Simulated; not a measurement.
# ZnF2 (rutile): relaxing cell and atoms and elastic constants, part 2 of 2

Aim: for ZnF2 (rutile), 2 runs in a chain (relaxing cell and atoms and elastic constants).

DFT PBEsol, scalar-relativistic, plane waves, PAW. The steps go on from the part before.

**3. Elastic constants**

It takes the final geometry of step 2.

input.yaml reads:

```yaml
crystal:
  lattice:
    - [4.7176645696, 0.0, 0.0]
    - [0.0, 4.7176645696, 0.0]
    - [0.0, 0.0, 3.1277879157]
  atoms:
    - { symbol: Zn, position: [0.0, 0.0, 0.0] }
    - { symbol: Zn, position: [0.5, 0.5, 0.5] }
    - { symbol: F, position: [0.3038512144, 0.3038512144, 0.0] }
    - { symbol: F, position: [0.6961487856, 0.6961487856, 0.0] }
    - { symbol: F, position: [0.1961487856, 0.8038512144, 0.5] }
    - { symbol: F, position: [0.8038512144, 0.1961487856, 0.5] }
scf:
  occupations: { method: fixed }
output:
  forces: true
  stress: true
  eigenvalues: true
hamiltonian:
  xc: pbesol
basis:
  ecutwfc: 560
kpoints:
  mp_grid: { grid: [6, 6, 9] }
elastic:
  mode: relaxed_ion
```

Launch:

```bash
$ dft run input.yaml --threads 2 --pin off --max-ram 6144MiB --backend cpu --events-out ev --progress --plain --runs-dir out
```

Output:

```text
Warning: RAYON_NUM_THREADS=2 ignored (pool sized by the plan → 2); use --threads N
Engine: dft, x86_64-unknown-linux-gnu
Pseudopotentials: kind: paw
Pseudopotential: Zn, paw, valence charge 12, recommended cutoff 420 eV (normal), Zn.paw
Pseudopotential: F, paw, valence charge 7, recommended cutoff 420 eV (normal), F.paw
Functional definition: PBEsol
  exchange = pbesol_x
  correlation = pbesol_c
Crystal: 6 atoms, lattice volume = 69.613 Å³
Basis set: ecut = 560 eV, 2065 PW (Γ), exchange–correlation on 80×80×50 points (8 copies of the dense FFT grid, shifted against one another)
Bands: 32, of which v1, the nominal top of the filled ones, is band 26 counted from 1 (25 counted from 0)
Symmetry: 16 space group operations
Space group: P42/mnm (ITA 136), of the structure as read, at distance tolerance 4.1e-5 Å
k-points: 50 of 324
Non-local potential: Zn, projectors of the file, l = 0: 2, l = 1: 2, l = 2: 3, l = 3: 1
Non-local potential: F, projectors of the file, l = 0: 2, l = 1: 2, l = 2: 1
PAW form: soft (Blöchl's): semilocal exchange-correlation on the pseudo side does not see the compensation charge
PAW frozen core: Zn, regenerated for the run's functional, and the local potential with it (the file was generated under x = pbe(κ = 0.804, μ = 0.2195149727645171), c = pbe(β = 0.06672455060314922))
PAW frozen core: F, regenerated for the run's functional, and the local potential with it (the file was generated under x = pbe(κ = 0.804, μ = 0.2195149727645171), c = pbe(β = 0.06672455060314922))
PAW one-centre angular grid: Zn, 590 points (default); XC on 64 Gauss nodes
PAW one-centre angular grid: F, 110 points (default); XC on 64 Gauss nodes
Initial density: superposition of atomic densities (neutral atoms: chi_scale 0, normalization atom), corrected by the library's trained network
Initial wavefunctions: pseudopotential atomic-orbital guess
Functional: x = pbesol(κ = 0.804, μ = 0.12345679012345678), c = pbesol(β = 0.046)
SCF iter   1: F=—  HF=-9766.230125 eV  |F-HF|=—  |Δ(HF+E_count)|=         —  Δρ=1.57e-2  dr2=1.07e-1  ethr=1.77e-3  ⟨swp⟩=5.2  Hψ=6166  notcnv=0  defer=198
preconditioner: auto → Resta (q_TF=auto, 2.599 Å⁻¹)  ε∞=5.0  [insulator: Δε(μ)=3.349 eV  Ē_g=15.966 eV  n_scr=18 (ndim 8)  ℏωp=32.1 eV  f_vac=0.124  ε∞_Penn≈5.0]
SCF iter   2: F=—  HF=-9766.196574 eV  |F-HF|=—  |Δ(HF+E_count)|=   3.36e-2  Δρ=2.18e-3  dr2=1.16e-3  ethr=2.07e-4  ⟨swp⟩=2.2  Hψ=3251  notcnv=0  defer=200
SCF iter   3: F=—  HF=-9766.196685 eV  |F-HF|=—  |Δ(HF+E_count)|=   1.12e-4  Δρ=1.19e-3  dr2=4.87e-4  ethr=2.22e-6  ⟨swp⟩=2.0  Hψ=2202  notcnv=0  defer=200
SCF iter   4: F=—  HF=-9766.196790 eV  |F-HF|=—  |Δ(HF+E_count)|=   1.05e-4  Δρ=2.27e-4  dr2=1.94e-5  ethr=9.36e-7  ⟨swp⟩=2.8  Hψ=2700  notcnv=0  defer=200
SCF iter   5: F=—  HF=-9766.196809 eV  |F-HF|=—  |Δ(HF+E_count)|=   1.94e-5  Δρ=9.19e-5  dr2=3.89e-6  ethr=3.73e-8  ⟨swp⟩=2.0  Hψ=2613  notcnv=0  defer=91
SCF iter   6: F=—  HF=-9766.196816 eV  |F-HF|=—  |Δ(HF+E_count)|=   6.82e-6  Δρ=1.90e-5  dr2=1.81e-7  ethr=7.48e-9  ⟨swp⟩=2.0  Hψ=2650  notcnv=0  defer=91
SCF iter   7: F=—  HF=-9766.196817 eV  |F-HF|=—  |Δ(HF+E_count)|=   3.32e-7  Δρ=2.71e-6  dr2=4.46e-9  ethr=3.48e-10  ⟨swp⟩=2.0  Hψ=2780  notcnv=0  defer=91
SCF iter   8: F=—  HF=-9766.196817 eV  |F-HF|=—  |Δ(HF+E_count)|=   7.48e-9  Δρ=7.30e-7  dr2=4.49e-10  ethr=8.59e-12  ⟨swp⟩=2.0  Hψ=2496  notcnv=0  defer=91
SCF iter   9: F=—  HF=-9766.196817 eV  |F-HF|=—  |Δ(HF+E_count)|=  2.98e-10  Δρ=1.58e-7  dr2=9.94e-12  ethr=8.64e-13 (applied; sched 1.00e-12)  ⟨swp⟩=2.1  Hψ=2534  notcnv=0  defer=91
SCF iter  10: F=—  HF=-9766.196817 eV  |F-HF|=—  |Δ(HF+E_count)|=  7.28e-12  Δρ=3.12e-8  dr2=6.54e-13  ethr=1.91e-14 (applied; sched 1.00e-12)  ⟨swp⟩=2.0  Hψ=2549  notcnv=0  defer=91
SCF iter  11: F=-9766.196817 eV  HF=-9766.196817 eV  |F-HF|=1.82e-12  |Δ(HF+E_count)|=  1.82e-12  Δρ=7.72e-9  dr2=6.07e-14  ethr=1.00e-12  ⟨swp⟩=9.0  Hψ=7839  notcnv=0
SCF 1 converged in 11 iterations: F = -9766.196817 eV  dr2 = 6.07e-14
relax step   1: F+E_penalty+E_count = -9766.19681658 eV  Δ(F+E_penalty+E_count) = +0.000e0 eV  max|allowed force component| = 6.135e-5 eV/Å  Δτ_max = 0.0000 Å  (11 SCF iters, accepted)
[... from here on, the SCF cycles and remarks between the steps are left out, and one step in 2 is shown ...]
relax step   2: F+E_penalty+E_count = -9766.19681658 eV  Δ(F+E_penalty+E_count) = -7.421e-10 eV  max|allowed force component| = 4.850e-5 eV/Å  Δτ_max = 0.0000 Å  (8 SCF iters, accepted)
relax step   2: F+E_penalty+E_count = -9766.19636753 eV  Δ(F+E_penalty+E_count) = -1.031e-5 eV  max|allowed force component| = 9.701e-4 eV/Å  Δτ_max = 0.0009 Å  (9 SCF iters, accepted)
relax step   4: F+E_penalty+E_count = -9766.19637952 eV  Δ(F+E_penalty+E_count) = -9.165e-6 eV  max|allowed force component| = 2.565e-4 eV/Å  Δτ_max = 0.0032 Å  (9 SCF iters, accepted)
relax step   6: F+E_penalty+E_count = -9766.19638039 eV  Δ(F+E_penalty+E_count) = -8.626e-7 eV  max|allowed force component| = 3.071e-5 eV/Å  Δτ_max = 0.0013 Å  (9 SCF iters, accepted)
relax step   2: F+E_penalty+E_count = -9766.19670965 eV  Δ(F+E_penalty+E_count) = -5.591e-6 eV  max|allowed force component| = 1.602e-4 eV/Å  Δτ_max = 0.0028 Å  (10 SCF iters, accepted)
relax step   1: F+E_penalty+E_count = -9766.19670364 eV  Δ(F+E_penalty+E_count) = +0.000e0 eV  max|allowed force component| = 2.631e-3 eV/Å  Δτ_max = 0.0000 Å  (11 SCF iters, accepted)
relax step   3: F+E_penalty+E_count = -9766.19670928 eV  Δ(F+E_penalty+E_count) = -5.062e-8 eV  max|allowed force component| = 5.341e-6 eV/Å  Δτ_max = 0.0003 Å  (7 SCF iters, accepted)
relax step   2: F+E_penalty+E_count = -9766.19638450 eV  Δ(F+E_penalty+E_count) = -2.210e-5 eV  max|allowed force component| = 9.754e-5 eV/Å  Δτ_max = 0.0048 Å  (10 SCF iters, accepted)
relax step   1: F+E_penalty+E_count = -9766.19609237 eV  Δ(F+E_penalty+E_count) = +0.000e0 eV  max|allowed force component| = 7.337e-3 eV/Å  Δτ_max = 0.0000 Å  (12 SCF iters, accepted)
relax step   3: F+E_penalty+E_count = -9766.19612019 eV  Δ(F+E_penalty+E_count) = -9.542e-9 eV  max|allowed force component| = 3.217e-7 eV/Å  Δτ_max = 0.0000 Å  (7 SCF iters, accepted)
relax step   2: F+E_penalty+E_count = -9766.19664414 eV  Δ(F+E_penalty+E_count) = -6.533e-6 eV  max|allowed force component| = 2.048e-5 eV/Å  Δτ_max = 0.0006 Å  (9 SCF iters, accepted)
relax step   2: F+E_penalty+E_count = -9766.19664878 eV  Δ(F+E_penalty+E_count) = -6.248e-6 eV  max|allowed force component| = 5.606e-5 eV/Å  Δτ_max = 0.0006 Å  (9 SCF iters, accepted)
relax step   1: F+E_penalty+E_count = -9766.19611123 eV  Δ(F+E_penalty+E_count) = +0.000e0 eV  max|allowed force component| = 6.615e-3 eV/Å  Δτ_max = 0.0000 Å  (12 SCF iters, accepted)
relax step   3: F+E_penalty+E_count = -9766.19613464 eV  Δ(F+E_penalty+E_count) = -2.103e-9 eV  max|allowed force component| = 1.317e-7 eV/Å  Δτ_max = 0.0000 Å  (6 SCF iters, accepted)
relax step   2: F+E_penalty+E_count = -9766.19669563 eV  Δ(F+E_penalty+E_count) = -1.418e-5 eV  max|allowed force component| = 1.824e-3 eV/Å  Δτ_max = 0.0010 Å  (9 SCF iters, accepted)
relax step   1: F+E_penalty+E_count = -9766.19678508 eV  Δ(F+E_penalty+E_count) = +0.000e0 eV  max|allowed force component| = 2.817e-3 eV/Å  Δτ_max = 0.0000 Å  (10 SCF iters, accepted)
relax step   1: F+E_penalty+E_count = -9766.19678508 eV  Δ(F+E_penalty+E_count) = +0.000e0 eV  max|allowed force component| = 2.817e-3 eV/Å  Δτ_max = 0.0000 Å  (10 SCF iters, accepted)
relax step   1: F+E_penalty+E_count = -9766.19668146 eV  Δ(F+E_penalty+E_count) = +0.000e0 eV  max|allowed force component| = 5.636e-3 eV/Å  Δτ_max = 0.0000 Å  (10 SCF iters, accepted)
relax step   1: F+E_penalty+E_count = -9766.19653159 eV  Δ(F+E_penalty+E_count) = +0.000e0 eV  max|allowed force component| = 4.184e-3 eV/Å  Δτ_max = 0.0000 Å  (13 SCF iters, accepted)
relax step   3: F+E_penalty+E_count = -9766.19653528 eV  Δ(F+E_penalty+E_count) = -3.698e-6 eV  max|allowed force component| = 1.727e-7 eV/Å  Δτ_max = 0.0003 Å  (9 SCF iters, accepted)
relax step   2: F+E_penalty+E_count = -9766.19674699 eV  Δ(F+E_penalty+E_count) = -9.251e-7 eV  max|allowed force component| = 1.189e-5 eV/Å  Δτ_max = 0.0002 Å  (8 SCF iters, accepted)
relax step   2: F+E_penalty+E_count = -9766.19674699 eV  Δ(F+E_penalty+E_count) = -9.249e-7 eV  max|allowed force component| = 2.468e-5 eV/Å  Δτ_max = 0.0002 Å  (8 SCF iters, accepted)
relax step   2: F+E_penalty+E_count = -9766.19653528 eV  Δ(F+E_penalty+E_count) = -3.697e-6 eV  max|allowed force component| = 2.401e-5 eV/Å  Δτ_max = 0.0003 Å  (8 SCF iters, accepted)
[... 8 lines left out ...]
SCF 63 converged in 7 iterations: F = -9766.196535 eV  dr2 = 1.70e-15
SCF converged after 9 iterations
Free energy (F): -9766.196817 eV
Harris-Foulkes:  -9766.196817 eV  (|F-HF|=5.46e-12)
Internal energy: -9766.196817 eV  (E = F + TS)
E sigma→0 (E₀):  -9766.196817 eV
Fermi energy:    3.542581 eV
--- Per-component energies (eV) ---
  E_band       = -110.808810
  E_kinetic    = 1083.826748
  E_local      = -5775.115714  (includes V_loc(G=0)·N_el)
  E_nonlocal   = 1549.379206
  E_hartree    = 2312.178676
  E_xc         = -580.137434
  E_vxc        = -503.593175  (∫ρ·V_xc dr)
  E_paw        = -4376.558040  (= ΣΔE_a)
  E_vpaw       = -1089.665020  (= ΣTr[D̂ρ^β])
  E_aug_tail   = 0.001793  (compensation charges beyond the density's cutoff)
  E_ewald      = -3981.536531
  E_core_change = 1.764480  (= ΣΔE_core)
  E_smearing   = -0.000000  (= −TS)
  E_closure    = -0.000000  (closes the sum)
  Σ components = -9766.196817   (vs F -9766.196817, Δ=0.00e0)
--- Forces (eV/Å), atoms counted from 1 ---
  atom   1  Zn    -0.00000000    -0.00000000    -0.00000000
  atom   2  Zn    -0.00000000    -0.00000000    -0.00000000
  atom   3  F      0.00004848     0.00004848    -0.00000000
  atom   4  F     -0.00004848    -0.00004848     0.00000000
  atom   5  F     -0.00004848     0.00004848    -0.00000000
  atom   6  F      0.00004848    -0.00004848     0.00000000
  max |Σ_I F_I| component: 8.67e-19 eV/Å
--- Stress (GPa, compression-positive) ---
       -0.001153       0.000000       0.000000
        0.000000      -0.001153       0.000000
        0.000000       0.000000       0.000570
  P = ⅓ Tr σ = -0.0006 GPa (-0.006 kbar)
--- Band table (eV; the first three rows and the last of 50) ---
[... 4 lines left out ...]
--- Elastic constants: 4 strain directions × 4 members + reference (group order 16) ---
  dense FFT box of the reference and of every strained cell: 40×40×25
  strains applied: 11, 33, 23, 12; error gains: componentwise 1.00 (the most a stress slope's error grows in a printed constant), spectral 1.41 (1 for all six strains in a standard setting)
  reference relaxed by the batch: 2 steps; max|allowed force component| 6.14e-5 eV/Å at the deck's positions, 4.85e-5 at the last accepted step, 4.85e-5 by the solve of record
  largest displacement 2.4e-6 Å; the constants are those of the deck's cell at these positions:
  atoms:
    - { symbol: Zn, position: [7.481040448774792e-24, -1.4962080897549546e-23, -5.010972109806925e-39] }
    - { symbol: Zn, position: [0.5, 0.5, 0.5000000000000001] }
    - { symbol: F, position: [0.3038515731142872, 0.3038515731142872, 2.2048277283150475e-37] }
    - { symbol: F, position: [0.6961484268857129, 0.6961484268857129, -2.6057054970996015e-37] }
    - { symbol: F, position: [0.1961484268857128, 0.8038515731142872, 0.5000000000000001] }
    - { symbol: F, position: [0.8038515731142872, 0.1961484268857128, 0.5000000000000001] }
  C = ∂σ_k/∂η_j (tension-positive GPa; Voigt order 11 22 33 23 13 12):
       125.199     96.092     93.614      0.000      0.000      0.000
        96.092    125.199     93.614     -0.000      0.000      0.000
        93.621     93.621    198.252      0.000      0.000      0.000
        -0.000      0.000      0.000     34.545      0.000     -0.000
        -0.000      0.000      0.000     -0.000     34.545      0.000
         0.000     -0.000      0.000      0.000      0.000     81.233
  reference stress σ⁰ (GPa):      0.001      0.001     -0.001     -0.000     -0.000     -0.000
  C* (energy form; C + prestress term) asymmetry max|C*_kj − C*_jk| = 5.607e-3 GPa — a small one proves nothing (zero by symmetry where the batch's group is 432, −43m or m−3m); a large one is finite-difference/SCF noise where every solve meets its electron count
  moduli (Voigt/Reuss/Hill, GPa): K = 112.81/108.26/110.54   G = 41.09/30.37/35.73   E = 96.76   ν = 0.354
  mechanically stable: yes (min eigenvalue of sym C = 29.11 GPa)
  strain η (Voigt 11):  stress-route row diagonal C_11 = 125.20 GPa, energy-path curvature d²(F+E_count+ΔE)/dδ²/Ω₀ = 125.22 GPa
    cells at ±δ against ±2δ: C11 125.17 and 125.09 GPa, apart by 0.07 % of the column's largest entry
         δ    σ_11 (GPa)             F (eV)   n_scf  n_hpsi   n_pw
    -4.000e-3      -0.5019       -9766.1963804       5   32673   2108   relax 6 steps, max|allowed force component| 3.07e-5 eV/Å
    -2.000e-3      -0.2500       -9766.1967097       5   33396   2116   relax 3 steps, max|allowed force component| 3.79e-5 eV/Å
     2.000e-3       0.2507       -9766.1967093       5   32682   2116   relax 3 steps, max|allowed force component| 5.34e-6 eV/Å
     4.000e-3       0.4988       -9766.1963845       5   32585   2124   relax 3 steps, max|allowed force component| 3.39e-6 eV/Å
  strain η (Voigt 33):  stress-route row diagonal C_33 = 198.25 GPa, energy-path curvature d²(F+E_count+ΔE)/dδ²/Ω₀ = 198.32 GPa
    cells at ±δ against ±2δ: C33 198.25 and 198.24 GPa, apart by 0.01 % of the column's largest entry
         δ    σ_33 (GPa)             F (eV)   n_scf  n_hpsi   n_pw
    -4.000e-3      -0.8013       -9766.1961202       5   20433   2112   relax 3 steps, max|allowed force component| 3.22e-7 eV/Å
    -2.000e-3      -0.3992       -9766.1966441       6   21728   2116   relax 2 steps, max|allowed force component| 2.05e-5 eV/Å
     2.000e-3       0.3938       -9766.1966488       5   21055   2120   relax 3 steps, max|allowed force component| 7.42e-8 eV/Å
     4.000e-3       0.7846       -9766.1961346       5   21073   2124   relax 3 steps, max|allowed force component| 1.32e-7 eV/Å
  strain η (Voigt 23):  stress-route row diagonal C_44 = 34.54 GPa, energy-path curvature d²(F+E_count+ΔE)/dδ²/Ω₀ = 34.58 GPa
    cells at ±δ against ±2δ: C44 34.55 and 34.55 GPa, apart by 0.01 % of the column's largest entry
         δ    σ_23 (GPa)             F (eV)   n_scf  n_hpsi   n_pw
    -4.000e-3      -0.1382       -9766.1966973       5   46161   2118   relax 3 steps, max|allowed force component| 1.35e-5 eV/Å
    -2.000e-3      -0.0691       -9766.1967890       7   56500   2118   relax 2 steps, max|allowed force component| 5.68e-6 eV/Å
     2.000e-3       0.0691       -9766.1967890       7   55690   2118   relax 2 steps, max|allowed force component| 2.01e-5 eV/Å
     4.000e-3       0.1382       -9766.1966973       5   46937   2118   relax 2 steps, max|allowed force component| 3.15e-5 eV/Å
  strain η (Voigt 12):  stress-route row diagonal C_66 = 81.23 GPa, energy-path curvature d²(F+E_count+ΔE)/dδ²/Ω₀ = 81.26 GPa
    cells at ±δ against ±2δ: C66 81.23 and 81.23 GPa, apart by 0.00 % of the column's largest entry
         δ    σ_12 (GPa)             F (eV)   n_scf  n_hpsi   n_pw
    -4.000e-3      -0.3249       -9766.1965353       9   34234   2116   relax 3 steps, max|allowed force component| 1.73e-7 eV/Å
    -2.000e-3      -0.1625       -9766.1967470       7   30595   2116   relax 2 steps, max|allowed force component| 1.19e-5 eV/Å
     2.000e-3       0.1625       -9766.1967470       8   33055   2116   relax 2 steps, max|allowed force component| 2.47e-5 eV/Å
     4.000e-3       0.3249       -9766.1965353       7   33083   2116   relax 2 steps, max|allowed force component| 2.40e-5 eV/Å
```

Run time: 4.2 min. Hardware: 2 threads of Intel Xeon 6975P-C (Granite Rapids), shared host; peak memory 0.65 GiB.

What follows for a polycrystal (Hill averages; density 4.932 g/cm³):

| quantity | value |
| --- | --- |
| bulk modulus B | 110.5 GPa |
| shear modulus G | 35.7 GPa |
| B/G | 3.09 |
| universal anisotropy index | 1.81 |
| sound speeds v_l, v_t | 5663, 2692 m/s |
| Debye temperature Θ | 398 K |

Young's modulus by Cartesian direction:

| direction | E (GPa) |
| --- | --- |
| (1, 0, 0) | 48 |
| (0, 1, 0) | 48 |
| (0, 0, 1) | 119 |
| (1, 1, 0) | 146 |
| (1, 0, 1) | 78 |
| (0, 1, 1) | 78 |
| (1, 1, 1) | 113 |

**4. Summary of results**

What follows sums up all 2 parts.

```
step  volume (Å³/atom)  pressure (GPa)  energy (eV)  gap on the mesh (eV)  time
   2             11.60             0.0    -9766.197                  3.46  17 s
```

```
                    quantity                                                                      value
        relaxed cell, step 2  a = 4.718 Å, b = 4.718 Å, c = 3.128 Å, α = 90.00°, β = 90.00°, γ = 90.00°
 C11, C12, C44 (relaxed-ion)                                                            125, 96, 35 GPa
 C33, C13, C66 (relaxed-ion)                                                            198, 94, 81 GPa
B, G, E (Hill) (relaxed-ion)                                                            111, 36, 97 GPa
 Poisson ratio (relaxed-ion)                                                                       0.35
           Debye temperature                                                                      398 K
```

What this shows: It is stable against strain: the least eigenvalue of C is 29 GPa. B/G = 3.09 lies over 1.75, which by Pugh's rule of thumb suggests ductile behaviour (a rule drawn from metals; insulators like this are brittle in practice); Young's modulus ranges from about 48 to 146 GPa with direction. A measured lattice constant a of ZnF2 is 4.704 Å (quoted in “High-pressure phase transitions of zinc difluoride up to 55 GPa”, 2019, arxiv:1912.01850); the calculated 4.718 Å misses it by +0.3 %. A measured lattice constant c of ZnF2 is 3.134 Å (quoted in “High-pressure phase transitions of zinc difluoride up to 55 GPa”, 2019, arxiv:1912.01850); the calculated 3.128 Å misses it by -0.2 %. That is the cell relaxed with PBEsol, without thermal expansion or zero-point motion.

The gaps are Kohn-Sham values of a semilocal functional, not quasiparticle or optical gaps. Such gaps usually fall short of the measured ones.
